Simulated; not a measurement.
**SiO2 (alpha-cristobalite): the structure under pressure**

The task, for SiO2 (alpha-cristobalite): follow the structure under pressure.

Program: an electronic-structure code. Level of theory: DFT PBEsol, scalar-relativistic, plane waves, PAW. These are calculated values, not measurements.

**Measured values to compare with.**

Q: Which phase do the spectra describe?
A: They belong to α-cristobalite, the tetragonal form stable against β-cristobalite at room temperature, space group P4₁2₁2. The samples are crystallised glasses and an oxide layer, all containing other phases.

Q: Where are the main Raman lines?
A: Crystallites formed in sol-gel silica annealed at 1200 °C give sharp lines at 232 and 416 cm⁻¹ [1]. A glass-ceramic made from rice husk ash shows asymmetric bands at about 114, 232 and 420 cm⁻¹, all attributed to symmetric Si–O–Si stretching [2]; the lowest is better described as a motion of nearly rigid tetrahedra. The oxide layer on SiOC–SiC after 100 solar ageing cycles gives 229, 416 and 1076 cm⁻¹ [3]. A further band at 700 cm⁻¹, also assigned to cristobalite [3], is doubtful, since the phase has no well-known Raman line there.

Q: What does infrared spectroscopy show?
A: The characteristic band lies at about 620 cm⁻¹ in the rice husk glass-ceramic [2] and at 619 cm⁻¹ by ATR in the solar-aged layer [3]. In chromium-containing sodium borosilicate glass, long heating moves two symmetric stretching bands down to 620 and 793 cm⁻¹, the positions expected for cristobalite, in line with X-ray diffraction [4]. The aged layer also has an ATR band at 1095 cm⁻¹ [3], close to one of amorphous silica.

Q: How do these frequencies compare with a static calculation?
A: The Raman line near 230 cm⁻¹ softens on heating towards the β phase, so a harmonic value for the zero-kelvin structure should lie somewhat higher. The strong infrared band at 1095 cm⁻¹ is not a pure transverse frequency, because its position also depends on the optics of the ATR measurement.

Q: What happens under pressure?
A: At room temperature, single crystals compressed in neon pass from cristobalite-II to cristobalite X-I at about 11 GPa, a first-order change seen by Raman scattering [5]. Neither is the tetragonal α phase. The onset on compression may lie above the pressure of equal enthalpy.

Sources

[1] "Ultraviolet luminescence of polycyclic aromatic hydrocarbons in partially consolidated sol-gel silica glasses" (2021, arXiv:2109.01698)
[2] "Agricultural wastes as a resource of raw materials for developing low-dielectric glass-ceramics" (2016, doi:10.1038/srep24617)
[3] "Silicon Oxycarbide and Silicon Oxycarbonitride Materials under Concentrated Solar Radiation" (2021, doi:10.3390/ma14041013)
[4] "Crystallization of Cristobalite in Sodium Borosilicate Glass in the Presence of Cr2O3" (2023, doi:10.3390/ma16145016)
[5] "Compressional pathways of α-cristobalite, structure of cristobalite X-I, and towards the understanding of seifertite formation" (2017, doi:10.1038/ncomms15647)

Compared below:

A printed reference work, monograph reports, for a bulk crystal of SiO2: lattice constant a 4.97 Å.

The results are compared with them further down.

### Step 1. The system as given

Symmetry: P4_12_12, No. 92, tetragonal system. Conventional cell: a = 4.972 Å, b = 4.972 Å, c = 6.922 Å, α = 90.00°, β = 90.00°, γ = 90.00°. Si (site symmetry 2) is surrounded by 4 O at 1.60 Å. O (site symmetry 1) is surrounded by 2 Si at 1.60 Å.

Structure file:

```cif
data_structure
_symmetry_space_group_name_H-M 'P 1'
_symmetry_Int_Tables_number 1
_cell_length_a 4.9720
_cell_length_b 4.9720
_cell_length_c 6.9220
_cell_angle_alpha 90.000
_cell_angle_beta 90.000
_cell_angle_gamma 90.000
_cell_volume 171.12
loop_
_atom_site_label
_atom_site_type_symbol
_atom_site_fract_x
_atom_site_fract_y
_atom_site_fract_z
_atom_site_occupancy
Si1 Si 0.30030 0.30030 0.00000 1
Si2 Si 0.19970 0.80030 0.25000 1
Si3 Si 0.69970 0.69970 0.50000 1
Si4 Si 0.80030 0.19970 0.75000 1
O1 O 0.23920 0.10440 0.17870 1
O2 O 0.39560 0.73920 0.42870 1
O3 O 0.76080 0.89560 0.67870 1
O4 O 0.60440 0.26080 0.92870 1
O5 O 0.73920 0.39560 0.57130 1
O6 O 0.89560 0.76080 0.32130 1
O7 O 0.26080 0.60440 0.07130 1
O8 O 0.10440 0.23920 0.82130 1
```

### Step 2. Cell and atoms relaxed at 0 GPa

File input.yaml:

```yaml
crystal:
  lattice:
    - [4.972, 0.0, 0.0]
    - [0.0, 4.972, 0.0]
    - [0.0, 0.0, 6.922]
  atoms:
    - { symbol: Si, position: [0.3003, 0.3003, 0.0] }
    - { symbol: Si, position: [0.1997, 0.8003, 0.25] }
    - { symbol: Si, position: [0.6997, 0.6997, 0.5] }
    - { symbol: Si, position: [0.8003, 0.1997, 0.75] }
    - { symbol: O, position: [0.2392, 0.1044, 0.1787] }
    - { symbol: O, position: [0.3956, 0.7392, 0.4287] }
    - { symbol: O, position: [0.7608, 0.8956, 0.6787] }
    - { symbol: O, position: [0.6044, 0.2608, 0.9287] }
    - { symbol: O, position: [0.7392, 0.3956, 0.5713] }
    - { symbol: O, position: [0.8956, 0.7608, 0.3213] }
    - { symbol: O, position: [0.2608, 0.6044, 0.0713] }
    - { symbol: O, position: [0.1044, 0.2392, 0.8213] }
scf:
  occupations: { method: fixed }
output:
  forces: true
  stress: true
  eigenvalues: true
  write_density: true
  write_potential: true
  elf: true
  volumetric_format: npy
hamiltonian:
  xc: pbesol
basis:
  ecutwfc: 600
kpoints:
  mp_grid: { grid: [5, 5, 4] }
relax:
  f_tol: 0.002
  max_steps: 60
  cell: { stress_tol: 0.01, p_target: 0 }
```

Launch:

```
$ dft run input.yaml --threads 4 --pin off --max-ram 10240MiB --backend cpu --events-out ev --progress --plain --runs-dir out
```

The program printed:

```text
Warning: RAYON_NUM_THREADS=4 ignored (pool sized by the plan → 4); use --threads N
Engine: dft, x86_64-unknown-linux-gnu
Pseudopotentials: kind: paw
Pseudopotential: Si, paw, valence charge 4, recommended cutoff 420 eV (normal), Si.paw
Pseudopotential: O, paw, valence charge 6, recommended cutoff 420 eV (normal), O.paw
Functional definition: PBEsol
  exchange = pbesol_x
  correlation = pbesol_c
Crystal: 12 atoms, lattice volume = 171.117 Å³
Basis set: ecut = 600 eV, 5699 PW (Γ), exchange–correlation on 80×80×120 points (8 copies of the dense FFT grid, shifted against one another)
Bands: 44, of which v1, the nominal top of the filled ones, is band 32 counted from 1 (31 counted from 0)
Symmetry: 8 space group operations
Space group: P41212 (ITA 92), of the structure as read, at distance tolerance 5.6e-5 Å
k-points: 18 of 100 (time reversal used)
Non-local potential: Si, projectors of the file, l = 0: 2, l = 1: 2, l = 2: 2
Non-local potential: O, projectors of the file, l = 0: 2, l = 1: 2, l = 2: 1
PAW form: soft (Blöchl's): semilocal exchange-correlation on the pseudo side does not see the compensation charge
PAW frozen core: Si, regenerated for the run's functional, and the local potential with it (the file was generated under x = pbe(κ = 0.804, μ = 0.2195149727645171), c = pbe(β = 0.06672455060314922))
PAW frozen core: O, regenerated for the run's functional, and the local potential with it (the file was generated under x = pbe(κ = 0.804, μ = 0.2195149727645171), c = pbe(β = 0.06672455060314922))
PAW one-centre angular grid: Si, 110 points (default); XC on 64 Gauss nodes
PAW one-centre angular grid: O, 110 points (default); XC on 64 Gauss nodes
Initial density: superposition of atomic densities (neutral atoms: chi_scale 0, normalization atom), corrected by the library's trained network
Initial wavefunctions: pseudopotential atomic-orbital guess
Functional: x = pbesol(κ = 0.804, μ = 0.12345679012345678), c = pbesol(β = 0.046)
SCF iter   1: F=—  HF=-6986.466874 eV  |F-HF|=—  |Δ(HF+E_count)|=         —  Δρ=1.05e-2  dr2=1.41e-1  ethr=1.77e-3  ⟨swp⟩=4.8  Hψ=3395  notcnv=0  defer=168
preconditioner: auto → Resta (q_TF=auto, 2.316 Å⁻¹)  ε∞=2.9  [insulator: Δε(μ)=5.618 eV  Ē_g=16.693 eV  n_scr=36 (ndim 8)  ℏωp=22.7 eV  f_vac=0.229  ε∞_Penn≈2.9]
SCF iter   2: F=—  HF=-6986.427518 eV  |F-HF|=—  |Δ(HF+E_count)|=   3.94e-2  Δρ=1.58e-3  dr2=1.12e-3  ethr=2.20e-4  ⟨swp⟩=2.1  Hψ=1405  notcnv=0  defer=178
SCF iter   3: F=—  HF=-6986.427794 eV  |F-HF|=—  |Δ(HF+E_count)|=   2.76e-4  Δρ=7.02e-4  dr2=3.30e-4  ethr=1.75e-6  ⟨swp⟩=2.0  Hψ=1163  notcnv=0  defer=179
SCF iter   4: F=—  HF=-6986.427971 eV  |F-HF|=—  |Δ(HF+E_count)|=   1.77e-4  Δρ=1.01e-4  dr2=1.35e-5  ethr=5.15e-7  ⟨swp⟩=2.1  Hψ=1048  notcnv=0  defer=179
SCF iter   5: F=—  HF=-6986.427779 eV  |F-HF|=—  |Δ(HF+E_count)|=   1.92e-4  Δρ=9.96e-6  dr2=1.69e-7  ethr=2.11e-8  ⟨swp⟩=2.1  Hψ=1102  notcnv=0  defer=158
SCF iter   6: F=-6986.427780 eV  HF=-6986.427780 eV  |F-HF|=5.81e-9  |Δ(HF+E_count)|=   4.93e-7  Δρ=3.69e-6  dr2=1.85e-8  ethr=1.56e-10  ⟨swp⟩=19.2  Hψ=7211  notcnv=0
SCF 1 converged in 6 iterations: F = -6986.427780 eV  dr2 = 1.85e-8
relax step   1: F+E_penalty+E_count = -6986.42777991 eV  Δ(F+E_penalty+E_count) = +0.000e0 eV  max|allowed force component| = 2.920e-1 eV/Å  Δτ_max = 0.0000 Å  P = +5.215 GPa  Ω = 171.117 Å³  (6 SCF iters, dr2 threshold 1.00e-7 eV, accepted)
[... 13 lines left out ...]
relax step   2: F+E_penalty+E_count = -6986.48659082 eV  Δ(F+E_penalty+E_count) = -5.881e-2 eV  max|allowed force component| = 1.580e-1 eV/Å  Δτ_max = 0.0047 Å  P = +2.756 GPa  Ω = 173.784 Å³  energy of the carried Pulay correction = -3.902e-4 eV  (5 SCF iters, dr2 threshold 1.20e-6 eV, accepted)
[... 10 lines left out ...]
relax step   3: F+E_penalty+E_count = -6986.51141536 eV  Δ(F+E_penalty+E_count) = -2.482e-2 eV  max|allowed force component| = 3.242e-2 eV/Å  Δτ_max = 0.0077 Å  P = +0.096 GPa  Ω = 177.017 Å³  energy of the carried Pulay correction = -8.501e-4 eV  (5 SCF iters, dr2 threshold 1.20e-6 eV, accepted)
[... 10 lines left out ...]
relax step   4: F+E_penalty+E_count = -6986.51164745 eV  Δ(F+E_penalty+E_count) = -2.321e-4 eV  max|allowed force component| = 1.828e-2 eV/Å  Δτ_max = 0.0062 Å  P = +0.008 GPa  Ω = 177.420 Å³  energy of the carried Pulay correction = -9.064e-4 eV  (5 SCF iters, dr2 threshold 6.57e-8 eV, accepted)
[... 9 lines left out ...]
relax step   5: F+E_penalty+E_count = -6986.51168589 eV  Δ(F+E_penalty+E_count) = -3.844e-5 eV  max|allowed force component| = 1.036e-3 eV/Å  Δτ_max = 0.0005 Å  P = -0.000 GPa  Ω = 177.457 Å³  energy of the carried Pulay correction = -9.115e-4 eV  (4 SCF iters, dr2 threshold 2.09e-8 eV, accepted)
[... 11 lines left out ...]
relax step   6: F+E_penalty+E_count = -6986.51262945 eV  Δ(F+E_penalty+E_count) = -9.436e-4 eV  max|allowed force component| = 1.109e-3 eV/Å  Δτ_max = 0.0000 Å  P = +0.000 GPa  Ω = 177.457 Å³  stress off target by 4.64e-3 GPa  SCF on the basis re-selected at this cell (its energy is not comparable with the rows above)  (6 SCF iters)
basis re-selected at this cell: Δ(F+E_penalty+E_count) = -9.436e-4 eV, ΔP = +0.000 GPa vs the last step (what re-selecting the basis moved, of the pressure what is left beyond the Pulay correction that the steps carried, after the strain that the cell walked since its last selection, with what the two solves' SCF thresholds leave and, on support functions, any second-order correction that the steps lacked; it is no measure of the basis error at this ecutwfc). The dense FFT grid was sized anew with the basis: this SCF ran on 45×45×60 points, the steps before it on 40×40×60, so part of this shift can come from that change (see relax.cell in the input reference). This SCF's stress stands 4.64e-3 GPa from its target on what of the cell is left free (relax.cell.stress_tol is 1.00e-2 GPa) and its largest allowed force component is 1.11e-3 eV/Å (relax.f_tol is 2.00e-3 eV/Å): within both
SCF converged after 6 iterations
Free energy (F): -6986.512629 eV
Harris-Foulkes:  -6986.512629 eV  (|F-HF|=9.09e-12)
Internal energy: -6986.512629 eV  (E = F + TS)
E sigma→0 (E₀):  -6986.512629 eV
Fermi energy:    1.068982 eV
--- Per-component energies (eV) ---
  E_band       = -372.922593
  E_kinetic    = 1602.119246
  E_local      = -4573.942460  (includes V_loc(G=0)·N_el)
  E_nonlocal   = 484.921795
  E_hartree    = 1680.313243
  E_xc         = -805.277266
  E_vxc        = -940.068899  (∫ρ·V_xc dr)
  E_paw        = -3224.059465  (= ΣΔE_a)
  E_vpaw       = -306.583973  (= ΣTr[D̂ρ^β])
  E_aug_tail   = 0.005074  (compensation charges beyond the density's cutoff)
  E_ewald      = -2151.001342
  E_core_change = 0.408546  (= ΣΔE_core)
  E_smearing   = -0.000000  (= −TS)
  E_closure    = 0.000000  (closes the sum)
  Σ components = -6986.512629   (vs F -6986.512629, Δ=0.00e0)
--- Forces (eV/Å), atoms counted from 1 ---
  atom   1  Si     0.00016441     0.00016441     0.00000000
  atom   2  Si    -0.00016441     0.00016441    -0.00000000
  atom   3  Si    -0.00016441    -0.00016441     0.00000000
  atom   4  Si     0.00016441    -0.00016441    -0.00000000
  atom   5  O     -0.00000843    -0.00013503    -0.00110868
  atom   6  O      0.00013503    -0.00000843    -0.00110868
  atom   7  O      0.00000843     0.00013503    -0.00110868
  atom   8  O     -0.00013503     0.00000843    -0.00110868
  atom   9  O     -0.00000843     0.00013503     0.00110868
  atom  10  O      0.00013503     0.00000843     0.00110868
  atom  11  O      0.00000843    -0.00013503     0.00110868
  atom  12  O     -0.00013503    -0.00000843     0.00110868
  max |Σ_I F_I| component: 3.47e-17 eV/Å
--- Stress (GPa, compression-positive) ---
        0.002784       0.000000      -0.000000
        0.000000       0.002784      -0.000000
       -0.000000      -0.000000      -0.004635
  P = ⅓ Tr σ = 0.0003 GPa (0.003 kbar)
--- Band table (eV; the first three rows and the last of 18) ---
  k-point 0: bands = ["-18.2461", "-17.3527", "-17.3527", "-16.1879", "-16.1503", "-16.1484", "-16.1342", "-16.1342", "-8.4655", "-6.3397", "-6.3397", "-4.7089", "-4.6112", "-4.6112", "-4.1227", "-3.9698", "-1.8614", "-1.8519", "-1.8519", "-1.3017", "-1.2277", "-0.9563", "-0.7514", "-0.6981", "-0.6981", "-0.2329", "-0.2329", "-0.1432", "0.3920", "0.7866", "0.7866", "1.0690", "6.6408", "9.7348", "9.7348", "10.0490", "10.0490", "10.5043", "10.7680", "11.9735", "11.9735", "11.9804", "12.1707", "12.2939"]
[... 3 lines left out ...]
--- Relaxed structure (5 steps of the walk, 5 accepted, 1 SCFs on fresh bases) ---
  F+E_penalty+E_count = -6986.51262945 eV   max|allowed force component| = 1.109e-3 eV/Å   (the final SCF, on the basis selected at the relaxed cell)
  cell:  # Å, volume = 177.4565 Å³
    - [5.030051100239261, 8.839632236573492e-34, -3.439435136650451e-18]
    - [3.6652133663841306e-34, 5.030051100239261, -1.940152733123568e-34]
    - [-4.788368868844414e-18, -2.7010734908664376e-34, 7.013700643105526]
  atoms:
    - { symbol: Si, position: [0.29774031333236595, 0.29774031333236595, 5.103129270835031e-20] }
    - { symbol: Si, position: [0.20225968666763397, 0.797740313332366, 0.24999999999999997] }
    - { symbol: Si, position: [0.7022596866676339, 0.7022596866676339, 0.49999999999999994] }
    - { symbol: Si, position: [0.797740313332366, 0.20225968666763397, 0.7499999999999998] }
    - { symbol: O, position: [0.23972118549556543, 0.101237881767104, 0.1779904069387939] }
    - { symbol: O, position: [0.3987621182328959, 0.7397211854955653, 0.4279904069387938] }
    - { symbol: O, position: [0.7602788145044346, 0.8987621182328959, 0.6779904069387938] }
    - { symbol: O, position: [0.601237881767104, 0.26027881450443446, 0.9279904069387938] }
    - { symbol: O, position: [0.7397211854955653, 0.3987621182328959, 0.5720095930612061] }
    - { symbol: O, position: [0.8987621182328959, 0.7602788145044346, 0.322009593061206] }
    - { symbol: O, position: [0.26027881450443446, 0.601237881767104, 0.0720095930612061] }
    - { symbol: O, position: [0.101237881767104, 0.23972118549556543, 0.822009593061206] }
```

Wall time 24 s (4 threads of Intel Xeon Platinum 8488C (Sapphire Rapids), shared host); peak memory 0.79 GiB.

Step by step:

| step | E - E(step 1) (eV/cell) | largest force component (eV/Å) | pressure (GPa) | volume (Å³) |
| --- | --- | --- | --- | --- |
| 1 | 0.0000 | 0.2920 | 5.21 | 171.12 |
| 2 | -0.0588 | 0.1580 | 2.76 | 173.78 |
| 3 | -0.0836 | 0.0324 | 0.10 | 177.02 |
| 4 | -0.0839 | 0.0183 | 0.01 | 177.42 |
| 5 | -0.0839 | 0.0010 | 0.00 | 177.46 |
| 6 | -0.0848 | 0.0011 | 0.00 | 177.46 |

Step 1 is the start. Step 6 repeats the geometry before it on a plane-wave basis chosen anew for that cell, so its energy need not be comparable with the rows above.

«Before» is this run's own start.

|  | before | after | change |
| --- | --- | --- | --- |
| a (Å) | 4.972 | 5.030 | +1.2 % |
| b (Å) | 4.972 | 5.030 | +1.2 % |
| c (Å) | 6.922 | 7.014 | +1.3 % |
| volume (Å³/atom) | 14.26 | 14.79 | +3.7 % |
| shortest distance (Å) | 1.603 | 1.619 | +1.0 % |
| space group (0.01 Å) | P4_12_12 | P4_12_12 | same |

The run keeps the 8 symmetry operations of the start, so it could not have lowered the symmetry.

Density in a lattice plane of the grid's cell (edges 5.03 and 7.01 Å, at 0.240 of the third edge), which holds O.

Ten even steps from '0' (0.00 e/Å³) to '9' (6.98 e/Å³):
```
001100001379620000
123210001378620000
379620000123210001
489620000001100001
134210000000000001
000000000000000000
000000000000000000
000000000000011000
000000000000010000
000000000000000000
000000000000000000
000000000000000000
000000000000000000
000000000000000000
000000000000000000
000111000000000000
000111100000000000
000011000000000000
000000000000000000
000000001133210000
```
Columns run along the first of these edges and rows up along the second, over one cell in 18 and 20 even steps from the bottom left corner. Atoms in the plane (fractional): O at (0.60, 0.93), O at (0.10, 0.82).

ELF in the same plane.

Ten even steps from ' ' (0.00) to '@' (0.86):
```
**##%%%%++....++@@@@**++%%@@##::  --
%%@@@@@@@@++::++%%@@**++%%@@##::::**
@@**++%%@@##::::**%%@@@@@@@@++::++@@
@@**==%%@@##::  --**##%%%%++....++@@
@@@@@@@@@@##::    ..----::  ::..--%%
**%%%%%%%%++..      ..::--::::....--
..--==++==::        ::==**####++--..
      ..          ..--**##%%%%##++::
                  ::==**%%%%%%##++--
                  ..==**##%%##**++::
                    ..==++****==--..
                      ..::::::..    
    ..------::..                    
  ::++**####**==..                  
::++##%%@@%%%%**--..                
--++%%%%@@@@%%**==..                
::++##%%@@@@%%**--      ..          
..--++##%%%%##==::..::==++==::      
  ..::====--::..--**##%%%%##++..    
..::--::......--%%@@@@@@@@@@**::    
```
Columns run along the first of these edges and rows up along the second, over one cell in 18 and 20 even steps from the bottom left corner. Atoms in the plane (fractional): O at (0.60, 0.93), O at (0.10, 0.82).

Both are smooth fields of the valence electrons: close to the nuclei they are not physical.

Maxima of ELF outside the ion cores: 0.86 beside O, off the lines to its neighbours, 0.7 Å from O; 0.85 on the O–Si line, 0.7 Å from O.

(Continued in part 2 of 3.)
